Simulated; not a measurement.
# GaAs: a relaxation

The task, for GaAs: find the bulk's equilibrium cell, then relax bulk Fe.

Computed with an electronic-structure code (DFT LDA, scalar-relativistic, plane waves, PAW, unless a step's input says otherwise).

2 further runs of the same task are left out: 1 that didn't finish, 1 set aside as unsound or not needed.

**Measured values to compare with.**

From a printed reference work, textbook, for a bulk crystal of GaAs at 298 K: lattice constant a 5.65325 ± 0.00002 Å.

The results are compared with them further down.

## (1) Starting point

It takes space group F-43m (No. 216, cubic). Conventional cell: a = 5.750 Å, b = 5.750 Å, c = 5.750 Å, α = 90.00°, β = 90.00°, γ = 90.00°. Around Ga (site symmetry -43m) lie 4 As at 2.49 Å. As (site symmetry -43m) has 4 Ga at 2.49 Å as nearest neighbours.

Structure file:

```cif
data_structure
_symmetry_space_group_name_H-M 'P 1'
_symmetry_Int_Tables_number 1
_cell_length_a 4.0660
_cell_length_b 4.0660
_cell_length_c 4.0660
_cell_angle_alpha 60.000
_cell_angle_beta 60.000
_cell_angle_gamma 60.000
_cell_volume 47.53
loop_
_atom_site_label
_atom_site_type_symbol
_atom_site_fract_x
_atom_site_fract_y
_atom_site_fract_z
_atom_site_occupancy
Ga1 Ga 0.00000 0.00000 0.00000 1
As1 As 0.75000 0.75000 0.75000 1
```

The structure comes from the Materials Project (structure only).

## (2) Quick check of gap, pressure and forces

input.yaml reads:

```yaml
crystal:
  lattice:
    - [0.0, 2.87509105, 2.87509105]
    - [2.87509105, 0.0, 2.87509105]
    - [2.87509105, 2.87509105, 0.0]
  atoms:
    - { symbol: Ga, position: [0.0, 0.0, 0.0] }
    - { symbol: As, position: [0.75, 0.75, 0.75] }
basis:
  ecutwfc: 420
kpoints:
  mp_grid: { grid: [6, 6, 6] }
hamiltonian:
  xc: lda
scf:
  occupations: { method: gaussian, width: 0.1 }
output:
  forces: true
  stress: true
  eigenvalues: true
```

Command:

```
dft run input.yaml --threads 4 --pin off --max-ram 8192MiB --backend cpu --events-out ev --progress --plain --runs-dir out
```

The log of the run (excerpt; [...] marks lines left out):

```text
Warning: RAYON_NUM_THREADS=4 ignored (pool sized by the plan → 4); use --threads N
[...]
Pseudopotentials: kind: paw
Pseudopotential: Ga, paw, valence charge 13, recommended cutoff 420 eV (normal), Ga.paw
Pseudopotential: As, paw, valence charge 15, recommended cutoff 420 eV (normal), As.paw
Functional definition: SPW92
[...]
Crystal: 2 atoms, lattice volume = 47.532 Å³
Basis set: ecut = 420 eV, 941 PW (Γ)
Bands: 18, of which v1, the nominal top of the filled ones, is band 14 counted from 1 (13 counted from 0)
Symmetry: 24 space group operations
Space group: F-43m (ITA 216), of the structure as read, at distance tolerance 3.6e-5 Å
k-points: 16 of 216 (time reversal used)
[...]
SCF converged after 6 iterations
Free energy (F): -8481.213051 eV
[...]
E sigma→0 (E₀):  -8481.212671 eV
Entropy (-TS):   -0.000761 eV (-0.381 meV/atom)
Fermi energy:    7.242201 eV
[...]
--- Forces (eV/Å), atoms counted from 1 ---
  atom   1  Ga    -0.00000000     0.00000000     0.00000000
  atom   2  As     0.00000000     0.00000000    -0.00000000
[...]
--- Stress (GPa, compression-positive) ---
       -4.667359      -0.000000      -0.000000
        0.000000      -4.667359       0.000000
        0.000000       0.000000      -4.667359
  P = ⅓ Tr σ = -4.6674 GPa (-46.674 kbar)
--- Band table (eV; the first three rows and the last of 16) ---
  k-point 0: bands = ["-28.0251", "-28.0251", "-28.0251", "-28.0168", "-28.0168", "-7.6140", "-7.6140", "-7.6140", "-7.5477", "-7.5477", "-5.2243", "7.1205", "7.2090", "7.2090", "7.2090", "10.8719", "10.8719", "10.8719"]
[...]
```

It took 0.9 s on 4 threads of Intel Xeon Platinum 8259CL at 2.50GHz (Skylake/Cascade Lake), shared host; peak memory 0.38 GiB.

From the probe: pressure -4.7 GPa, largest force 0.00 eV/Å, gap on this mesh none (metal). By this gap the next run takes a mesh of 12×12×12.

## (3) Relaxing cell and atoms

Edit input.yaml of step 2 so:

```diff
@@ -11,3 +11,3 @@
 kpoints:
-  mp_grid: { grid: [6, 6, 6] }
+  mp_grid: { grid: [12, 12, 12] }
 hamiltonian:
@@ -20 +20,10 @@
   eigenvalues: true
+  write_density: true
+  write_potential: true
+  elf: true
+  volumetric_format: npy
+relax:
+  adjacent_minimum: "off"
+  f_tol: 0.005
+  max_steps: 80
+  cell: { stress_tol: 0.05 }
```

Command:

```
dft run input.yaml --threads 4 --pin off --max-ram 8192MiB --backend cpu --events-out ev --progress --plain --runs-dir out
```

The log of the run:

```text
Warning: RAYON_NUM_THREADS=4 ignored (pool sized by the plan → 4); use --threads N
Engine: dft, x86_64-unknown-linux-gnu
Pseudopotentials: kind: paw
Pseudopotential: Ga, paw, valence charge 13, recommended cutoff 420 eV (normal), Ga.paw
Pseudopotential: As, paw, valence charge 15, recommended cutoff 420 eV (normal), As.paw
Functional definition: SPW92
  exchange = slater_x
  correlation = pw_c
Crystal: 2 atoms, lattice volume = 47.532 Å³
Basis set: ecut = 420 eV, 941 PW (Γ)
Bands: 18, of which v1, the nominal top of the filled ones, is band 14 counted from 1 (13 counted from 0)
Symmetry: 24 space group operations
Space group: F-43m (ITA 216), of the structure as read, at distance tolerance 3.6e-5 Å
k-points: 72 of 1728 (time reversal used)
Non-local potential: Ga, projectors of the file, l = 0: 2, l = 1: 2, l = 2: 3, l = 3: 1
Non-local potential: As, projectors of the file, l = 0: 2, l = 1: 2, l = 2: 3, l = 3: 1
PAW form: soft (Blöchl's): semilocal exchange-correlation on the pseudo side does not see the compensation charge
PAW frozen core: Ga, regenerated for the run's functional, and the local potential with it (the file was generated under x = pbe(κ = 0.804, μ = 0.2195149727645171), c = pbe(β = 0.06672455060314922))
PAW frozen core: As, regenerated for the run's functional, and the local potential with it (the file was generated under x = pbe(κ = 0.804, μ = 0.2195149727645171), c = pbe(β = 0.06672455060314922))
PAW one-centre angular grid: Ga, 590 points (default); XC on 64 Gauss nodes
PAW one-centre angular grid: As, 590 points (default); XC on 64 Gauss nodes
Initial density: superposition of atomic densities (neutral atoms: chi_scale 0, normalization atom), corrected by the library's trained network
Initial wavefunctions: pseudopotential atomic-orbital guess
Functional: x = slater, c = lda
SCF iter   1: F=—  HF=-8481.243874 eV  |F-HF|=—  |Δ(HF+E_count)|=         —  Δρ=5.30e-3  dr2=9.72e-3  ethr=1.77e-3  ⟨swp⟩=5.3  Hψ=6030  notcnv=0
preconditioner: auto → none  [insulator: Δε(μ)=0.676 eV  Ē_g=15.226 eV  σ=0.100 eV  W_gap=0.77  n_scr=14 (ndim 8)  ℏωp=22.9 eV  f_vac=0.105  D(μ)=0.03/eV (n_scr^D=0)  ε∞_Penn≈3.3]
SCF iter   2: F=—  HF=-8481.240563 eV  |F-HF|=—  |Δ(HF+E_count)|=   3.31e-3  Δρ=2.58e-3  dr2=1.31e-3  ethr=3.47e-5  ⟨swp⟩=2.2  Hψ=2557  notcnv=0
SCF iter   3: F=—  HF=-8481.240446 eV  |F-HF|=—  |Δ(HF+E_count)|=   1.17e-4  Δρ=8.04e-4  dr2=2.37e-4  ethr=4.69e-6  ⟨swp⟩=2.0  Hψ=1930  notcnv=0
SCF iter   4: F=—  HF=-8481.240373 eV  |F-HF|=—  |Δ(HF+E_count)|=   7.28e-5  Δρ=2.70e-4  dr2=1.53e-5  ethr=8.46e-7  ⟨swp⟩=2.0  Hψ=1943  notcnv=0
SCF iter   5: F=—  HF=-8481.240371 eV  |F-HF|=—  |Δ(HF+E_count)|=   2.31e-6  Δρ=2.01e-5  dr2=1.04e-7  ethr=5.46e-8  ⟨swp⟩=2.0  Hψ=1798  notcnv=0
SCF iter   6: F=-8481.240371 eV  HF=-8481.240371 eV  |F-HF|=2.54e-8  |Δ(HF+E_count)|=   4.13e-9  Δρ=7.24e-6  dr2=1.32e-8  ethr=3.57e-10  ⟨swp⟩=8.6  Hψ=9348  notcnv=0
SCF 1 converged in 6 iterations: F = -8481.240371 eV  dr2 = 1.32e-8
relax step   1: F+E_penalty+E_count = -8481.24037065 eV  Δ(F+E_penalty+E_count) = +0.000e0 eV  max|allowed force component| = 1.191e-16 eV/Å  Δτ_max = 0.0000 Å  P = -4.782 GPa  Ω = 47.532 Å³  (6 SCF iters, dr2 threshold 1.00e-7 eV, accepted)
Crystal: 2 atoms, lattice volume = 44.449 Å³
Basis set: ecut = 420 eV, 893 PW (Γ)
Initial density: handed on by an earlier stage of this run
Initial wavefunctions: those handed on with the density
iter 1 solved again at ethr=1.61e-5 eV; its pass at ethr=3.10e-3 eV (dr2=4.51e-3 eV) is discarded
SCF iter   1: F=—  HF=-8481.298339 eV  |F-HF|=—  |Δ(HF+E_count)|=         —  Δρ=2.81e-3  dr2=4.53e-3  ethr=1.61e-5  ⟨swp⟩=1.0  Hψ=7281  notcnv=0
preconditioner: auto → none  [insulator: Δε(μ)=0.412 eV  Ē_g=15.558 eV  σ=0.100 eV  W_gap=1.00  n_scr=14 (ndim 8)  ℏωp=23.6 eV  f_vac=0.053  D(μ)=0.00/eV (n_scr^D=0)  ε∞_Penn≈3.3]
SCF iter   2: F=—  HF=-8481.297070 eV  |F-HF|=—  |Δ(HF+E_count)|=   1.27e-3  Δρ=1.21e-3  dr2=6.31e-4  ethr=1.61e-5  ⟨swp⟩=2.0  Hψ=1487  notcnv=0
SCF iter   3: F=—  HF=-8481.296942 eV  |F-HF|=—  |Δ(HF+E_count)|=   1.28e-4  Δρ=2.55e-4  dr2=3.83e-5  ethr=2.25e-6  ⟨swp⟩=2.8  Hψ=2293  notcnv=0
SCF iter   4: F=—  HF=-8481.296923 eV  |F-HF|=—  |Δ(HF+E_count)|=   1.90e-5  Δρ=9.30e-5  dr2=1.77e-6  ethr=1.37e-7  ⟨swp⟩=2.0  Hψ=2304  notcnv=0
SCF iter   5: F=—  HF=-8481.296923 eV  |F-HF|=—  |Δ(HF+E_count)|=   1.04e-7  Δρ=2.79e-5  dr2=2.58e-7  ethr=7.14e-10  ⟨swp⟩=9.4  Hψ=10974  notcnv=0
SCF iter   6: F=-8481.296923 eV  HF=-8481.296923 eV  |F-HF|=4.69e-10  |Δ(HF+E_count)|=   1.68e-7  Δρ=5.28e-6  dr2=5.80e-9  ethr=7.14e-10  ⟨swp⟩=8.7  Hψ=8878  notcnv=0
SCF 2 converged in 6 iterations: F = -8481.296923 eV  dr2 = 5.80e-9
  Residual-converged pass: ⟨swp⟩=1.0  Hψ=1585  notcnv=0  max |occ|·‖R‖ = 7.1e-9 eV (tolerance 1.0e-8 eV)  dr2=5.80e-9  dr2_onsite=4.80e-9  max |Δocc| = 1.8e-11
relax step   2: F+E_penalty+E_count = -8481.29692325 eV  Δ(F+E_penalty+E_count) = -5.655e-2 eV  max|allowed force component| = 1.959e-17 eV/Å  Δτ_max = 0.0000 Å  P = -0.765 GPa  Ω = 44.449 Å³  energy of the carried Pulay correction = +5.232e-4 eV  (6 SCF iters, dr2 threshold 2.00e-7 eV, accepted)
Crystal: 2 atoms, lattice volume = 43.906 Å³
Basis set: ecut = 420 eV, 869 PW (Γ)
iter 1 solved again at ethr=5.95e-7 eV; its pass at ethr=3.10e-3 eV (dr2=1.66e-4 eV) is discarded
SCF iter   1: F=—  HF=-8481.298166 eV  |F-HF|=—  |Δ(HF+E_count)|=         —  Δρ=5.32e-4  dr2=1.63e-4  ethr=5.95e-7  ⟨swp⟩=2.0  Hψ=7231  notcnv=0
preconditioner: auto → none  [insulator: Δε(μ)=0.500 eV  Ē_g=15.604 eV  σ=0.100 eV  W_gap=1.00  n_scr=14 (ndim 8)  ℏωp=23.8 eV  f_vac=0.064  D(μ)=0.00/eV (n_scr^D=0)  ε∞_Penn≈3.3]
SCF iter   2: F=—  HF=-8481.298120 eV  |F-HF|=—  |Δ(HF+E_count)|=   4.52e-5  Δρ=2.31e-4  dr2=2.29e-5  ethr=5.83e-7  ⟨swp⟩=2.0  Hψ=1501  notcnv=0
SCF iter   3: F=—  HF=-8481.298116 eV  |F-HF|=—  |Δ(HF+E_count)|=   4.52e-6  Δρ=4.83e-5  dr2=1.39e-6  ethr=8.19e-8  ⟨swp⟩=2.5  Hψ=2359  notcnv=0
SCF iter   4: F=-8481.298115 eV  HF=-8481.298115 eV  |F-HF|=2.18e-8  |Δ(HF+E_count)|=   6.76e-7  Δρ=1.78e-5  dr2=6.45e-8  ethr=7.14e-10  ⟨swp⟩=9.3  Hψ=11391  notcnv=0
SCF 3 converged in 4 iterations: F = -8481.298115 eV  dr2 = 6.45e-8
relax step   3: F+E_penalty+E_count = -8481.29811520 eV  Δ(F+E_penalty+E_count) = -1.192e-3 eV  max|allowed force component| = 5.262e-17 eV/Å  Δτ_max = 0.0000 Å  P = +0.129 GPa  Ω = 43.906 Å³  energy of the carried Pulay correction = +6.189e-4 eV  (4 SCF iters, dr2 threshold 2.00e-7 eV, accepted)
Crystal: 2 atoms, lattice volume = 43.984 Å³
iter 1 solved again at ethr=1.27e-8 eV; its pass at ethr=3.10e-3 eV (dr2=3.57e-6 eV) is discarded
SCF iter   1: F=—  HF=-8481.298133 eV  |F-HF|=—  |Δ(HF+E_count)|=         —  Δρ=7.58e-5  dr2=3.41e-6  ethr=1.27e-8  ⟨swp⟩=2.0  Hψ=7049  notcnv=0
preconditioner: auto → none  [insulator: Δε(μ)=0.486 eV  Ē_g=15.593 eV  σ=0.100 eV  W_gap=1.00  n_scr=14 (ndim 8)  ℏωp=23.8 eV  f_vac=0.066  D(μ)=0.00/eV (n_scr^D=0)  ε∞_Penn≈3.3]
SCF iter   2: F=—  HF=-8481.298132 eV  |F-HF|=—  |Δ(HF+E_count)|=   1.10e-6  Δρ=3.00e-5  dr2=4.23e-7  ethr=1.22e-8  ⟨swp⟩=2.0  Hψ=1559  notcnv=0
SCF iter   3: F=-8481.298132 eV  HF=-8481.298132 eV  |F-HF|=4.96e-8  |Δ(HF+E_count)|=   1.19e-7  Δρ=7.72e-6  dr2=3.97e-8  ethr=1.48e-10  ⟨swp⟩=5.9  Hψ=7943  notcnv=0
SCF 4 converged in 3 iterations: F = -8481.298132 eV  dr2 = 3.97e-8
relax step   4: F+E_penalty+E_count = -8481.29813170 eV  Δ(F+E_penalty+E_count) = -1.650e-5 eV  max|allowed force component| = 4.221e-17 eV/Å  Δτ_max = 0.0000 Å  P = -0.003 GPa  Ω = 43.984 Å³  energy of the carried Pulay correction = +6.052e-4 eV  (3 SCF iters, dr2 threshold 4.14e-8 eV, accepted)
Initial wavefunctions: pseudopotential atomic-orbital guess (no wavefunctions were taken with the density)
iter 1 solved again at ethr=2.70e-7 eV; its pass at ethr=3.10e-3 eV (dr2=7.56e-5 eV) is discarded
SCF iter   1: F=—  HF=-8481.297563 eV  |F-HF|=—  |Δ(HF+E_count)|=         —  Δρ=6.01e-5  dr2=5.03e-7  ethr=2.70e-7  ⟨swp⟩=2.2  Hψ=8875  notcnv=0
preconditioner: auto → none  [insulator: Δε(μ)=0.486 eV  Ē_g=15.593 eV  σ=0.100 eV  W_gap=1.00  n_scr=14 (ndim 8)  ℏωp=23.8 eV  f_vac=0.068  D(μ)=0.00/eV (n_scr^D=0)  ε∞_Penn≈3.3]
SCF iter   2: F=—  HF=-8481.297563 eV  |F-HF|=—  |Δ(HF+E_count)|=   7.12e-7  Δρ=5.05e-5  dr2=4.69e-7  ethr=1.80e-9  ⟨swp⟩=2.0  Hψ=2302  notcnv=0
SCF iter   3: F=—  HF=-8481.297563 eV  |F-HF|=—  |Δ(HF+E_count)|=   1.64e-8  Δρ=9.30e-6  dr2=2.26e-8  ethr=1.68e-9  ⟨swp⟩=2.0  Hψ=1829  notcnv=0
SCF iter   4: F=—  HF=-8481.297563 eV  |F-HF|=—  |Δ(HF+E_count)|=   3.94e-8  Δρ=3.42e-6  dr2=3.01e-9  ethr=8.08e-11  ⟨swp⟩=2.0  Hψ=1953  notcnv=0
SCF iter   5: F=—  HF=-8481.297563 eV  |F-HF|=—  |Δ(HF+E_count)|=  8.08e-10  Δρ=8.65e-7  dr2=1.39e-10  ethr=1.07e-11  ⟨swp⟩=2.0  Hψ=2302  notcnv=0
SCF iter   6: F=-8481.297563 eV  HF=-8481.297563 eV  |F-HF|=1.82e-12  |Δ(HF+E_count)|=  7.28e-12  Δρ=1.65e-7  dr2=4.09e-12  ethr=1.00e-12  ⟨swp⟩=5.1  Hψ=5612  notcnv=0
SCF 5 converged in 6 iterations: F = -8481.297563 eV  dr2 = 4.09e-12
relax step   5: F+E_penalty+E_count = -8481.29756328 eV  Δ(F+E_penalty+E_count) = +5.684e-4 eV  max|allowed force component| = 2.570e-17 eV/Å  Δτ_max = 0.0000 Å  P = -0.006 GPa  Ω = 43.984 Å³  stress off target by 5.66e-3 GPa  SCF on the basis re-selected at this cell (its energy is not comparable with the rows above)  (6 SCF iters)
basis re-selected at this cell: Δ(F+E_penalty+E_count) = +5.684e-4 eV, ΔP = -0.003 GPa vs the last step (what re-selecting the basis moved, of the pressure what is left beyond the Pulay correction that the steps carried, after the strain that the cell walked since its last selection, with what the two solves' SCF thresholds leave and, on support functions, any second-order correction that the steps lacked; it is no measure of the basis error at this ecutwfc). The dense FFT grid was sized anew with the basis: this SCF ran on 27×27×27 points, the steps before it on 30×30×30, so part of this shift can come from that change (see relax.cell in the input reference). This SCF's stress stands 5.66e-3 GPa from its target on what of the cell is left free (relax.cell.stress_tol is 5.00e-2 GPa) and its largest allowed force component is 2.57e-17 eV/Å (relax.f_tol is 5.00e-3 eV/Å): within both
SCF converged after 6 iterations
Free energy (F): -8481.297563 eV
Harris-Foulkes:  -8481.297563 eV  (|F-HF|=1.82e-12)
Internal energy: -8481.297563 eV  (E = F + TS)
E sigma→0 (E₀):  -8481.297563 eV
Entropy (-TS):   -0.000000 eV (-0.000 meV/atom)
Fermi energy:    8.491611 eV
--- Per-component energies (eV) ---
  E_band       = -315.035914
  E_kinetic    = 220.937662
  E_local      = -3887.743093  (includes V_loc(G=0)·N_el)
  E_nonlocal   = -238.592239
  E_hartree    = 1958.217719
  E_xc         = -148.328585
  E_vxc        = -138.914596  (∫ρ·V_xc dr)
  E_paw        = -3666.630249  (= ΣΔE_a)
  E_vpaw       = -187.158934  (= ΣTr[D̂ρ^β])
  E_aug_tail   = -0.000107  (compensation charges beyond the density's cutoff)
  E_ewald      = -2722.962382
  E_core_change = 3.803710  (= ΣΔE_core)
  E_smearing   = -0.000000  (= −TS)
  E_closure    = 0.000000  (closes the sum)
  Σ components = -8481.297563   (vs F -8481.297563, Δ=0.00e0)
--- Forces (eV/Å), atoms counted from 1 ---
  atom   1  Ga    -0.00000000    -0.00000000     0.00000000
  atom   2  As     0.00000000     0.00000000    -0.00000000
  max |Σ_I F_I| component: 4.58e-17 eV/Å
--- Stress (GPa, compression-positive) ---
       -0.005659      -0.000000      -0.000000
       -0.000000      -0.005659       0.000000
       -0.000000       0.000000      -0.005659
  P = ⅓ Tr σ = -0.0057 GPa (-0.057 kbar)
--- Band table (eV; the first three rows and the last of 72) ---
  k-point 0: bands = ["-27.0886", "-27.0886", "-27.0886", "-27.0775", "-27.0775", "-6.7099", "-6.7099", "-6.7099", "-6.6250", "-6.6250", "-4.7399", "8.2379", "8.2379", "8.2379", "8.7242", "11.9334", "11.9334", "11.9334"]
  k-point 1: bands = ["-27.0886", "-27.0885", "-27.0885", "-27.0775", "-27.0775", "-6.7170", "-6.7081", "-6.7081", "-6.6252", "-6.6252", "-4.6549", "6.9846", "8.1186", "8.1186", "9.5834", "12.0872", "12.1085", "12.1085"]
  k-point 2: bands = ["-27.0885", "-27.0883", "-27.0883", "-27.0775", "-27.0775", "-6.7353", "-6.7034", "-6.7034", "-6.6253", "-6.6253", "-4.4074", "5.4494", "7.8399", "7.8399", "9.8334", "12.4977", "12.4977", "12.8979"]
  k-point 71: bands = ["-27.0883", "-27.0879", "-27.0866", "-27.0777", "-27.0768", "-6.8182", "-6.6758", "-6.6621", "-6.6368", "-6.6214", "-2.0660", "1.4370", "4.5555", "4.7462", "12.8914", "12.8993", "13.6262", "14.2068"]
--- Relaxed structure (4 steps of the walk, 4 accepted, 1 SCFs on fresh bases) ---
  F+E_penalty+E_count = -8481.29756328 eV   max|allowed force component| = 2.570e-17 eV/Å   (the final SCF, on the basis selected at the relaxed cell)
  cell:  # Å, volume = 43.9836 Å³
    - [-7.897826650988163e-34, 2.801690796002721, 2.801690796002721]
    - [2.801690796002721, 6.483860911859638e-33, 2.801690796002721]
    - [2.801690796002721, 2.801690796002721, 7.197212996465021e-33]
  atoms:
    - { symbol: Ga, position: [8.661176948750663e-34, -7.764531439856838e-34, -9.093799684559356e-34] }
    - { symbol: As, position: [0.7500000000000001, 0.7500000000000001, 0.7500000000000001] }
```

It took 20 s on 4 threads of Intel Xeon Platinum 8259CL at 2.50GHz (Skylake/Cascade Lake), shared host; peak memory 0.51 GiB.

The steps of the relaxation:

```csv
step,energy from step 1 (eV/cell),largest force component (eV/Å),pressure (GPa),volume (Å³)
1,0.0000,0.0000,-4.78,47.53
2,-0.0566,0.0000,-0.77,44.45
3,-0.0577,0.0000,0.13,43.91
4,-0.0578,0.0000,0.00,43.98
5,-0.0572,0.0000,-0.01,43.98
```

Step 1 is the start. Step 5 repeats the geometry before it on a plane-wave basis chosen anew for that cell, so its energy need not be comparable with the rows above.

Lengths and angles in the start's conventional setting:

|  | before | after | change |
| --- | --- | --- | --- |
| a (Å) | 5.750 | 5.603 | -2.6 % |
| b (Å) | 5.750 | 5.603 | -2.6 % |
| c (Å) | 5.750 | 5.603 | -2.6 % |
| volume (Å³/atom) | 23.77 | 21.99 | -7.5 % |
| shortest distance (Å) | 2.490 | 2.426 | -2.6 % |
| space group (0.01 Å) | F-43m | F-43m | same |

Forces and stress were held to the start's 24 operations: a distortion of lower symmetry was not tested.

Axes a, b and c in the maps are those of this run's conventional cell (a, b, c = 5.603, 5.603, 5.603 Å).

Density in a lattice plane of the grid's cell (edges 5.60 and 5.60 Å, at 0.000 of the third edge), which holds Ga.

Ten even steps from '0' (0.02 e/Å³) to '9' (52.22 e/Å³):
```
420000000000000000000002
000000000000000000000000
000000000000000000000000
000000000000000000000000
000000000000000000000000
000000000000000000000000
000000000000000000000000
000000000000000000000000
000000000002420000000000
000000000015951000000000
000000000002420000000000
000000000000000000000000
000000000000000000000000
000000000000000000000000
000000000000000000000000
000000000000000000000000
000000000000000000000000
000000000000000000000000
420000000000000000000002
951000000000000000000015
```
Columns run along the first of these edges and rows up along the second, over one cell in 24 and 20 even steps from the bottom left corner. Atoms in the plane (fractional): Ga at (0.00, 0.00), Ga at (0.50, 0.50).

ELF in the same plane.

Values, 12 rows by 12 columns:
```
0.08 0.19 0.31 0.34 0.15 0.05 0.02 0.05 0.15 0.34 0.31 0.19
0.26 0.31 0.47 0.47 0.31 0.15 0.09 0.15 0.31 0.47 0.47 0.31
0.26 0.34 0.47 0.51 0.47 0.34 0.26 0.34 0.47 0.50 0.47 0.34
0.09 0.15 0.31 0.47 0.47 0.31 0.26 0.31 0.47 0.47 0.31 0.15
0.02 0.05 0.15 0.34 0.31 0.19 0.08 0.19 0.31 0.34 0.15 0.05
0.01 0.02 0.09 0.26 0.26 0.08 0.50 0.08 0.26 0.26 0.09 0.02
0.02 0.05 0.15 0.34 0.31 0.19 0.08 0.19 0.31 0.34 0.15 0.05
0.09 0.15 0.31 0.47 0.47 0.31 0.26 0.31 0.47 0.47 0.31 0.15
0.26 0.34 0.47 0.50 0.47 0.34 0.26 0.34 0.47 0.51 0.47 0.34
0.26 0.31 0.47 0.47 0.31 0.15 0.09 0.15 0.31 0.47 0.47 0.31
0.08 0.19 0.31 0.34 0.15 0.05 0.02 0.05 0.15 0.34 0.31 0.19
0.50 0.08 0.26 0.26 0.09 0.02 0.01 0.02 0.09 0.26 0.26 0.08
```
Columns run along the first of these edges and rows up along the second, over one cell in 12 and 12 even steps from the bottom left corner. Atoms in the plane (fractional): Ga at (0.00, 0.00), Ga at (0.50, 0.50).

Both are smooth fields of the valence electrons: close to the nuclei they are not physical.

The highest ELF values outside the cores: 0.76 on the As–Ga line, 1.0 Å from As.

(Continued in part 2 of 4.)
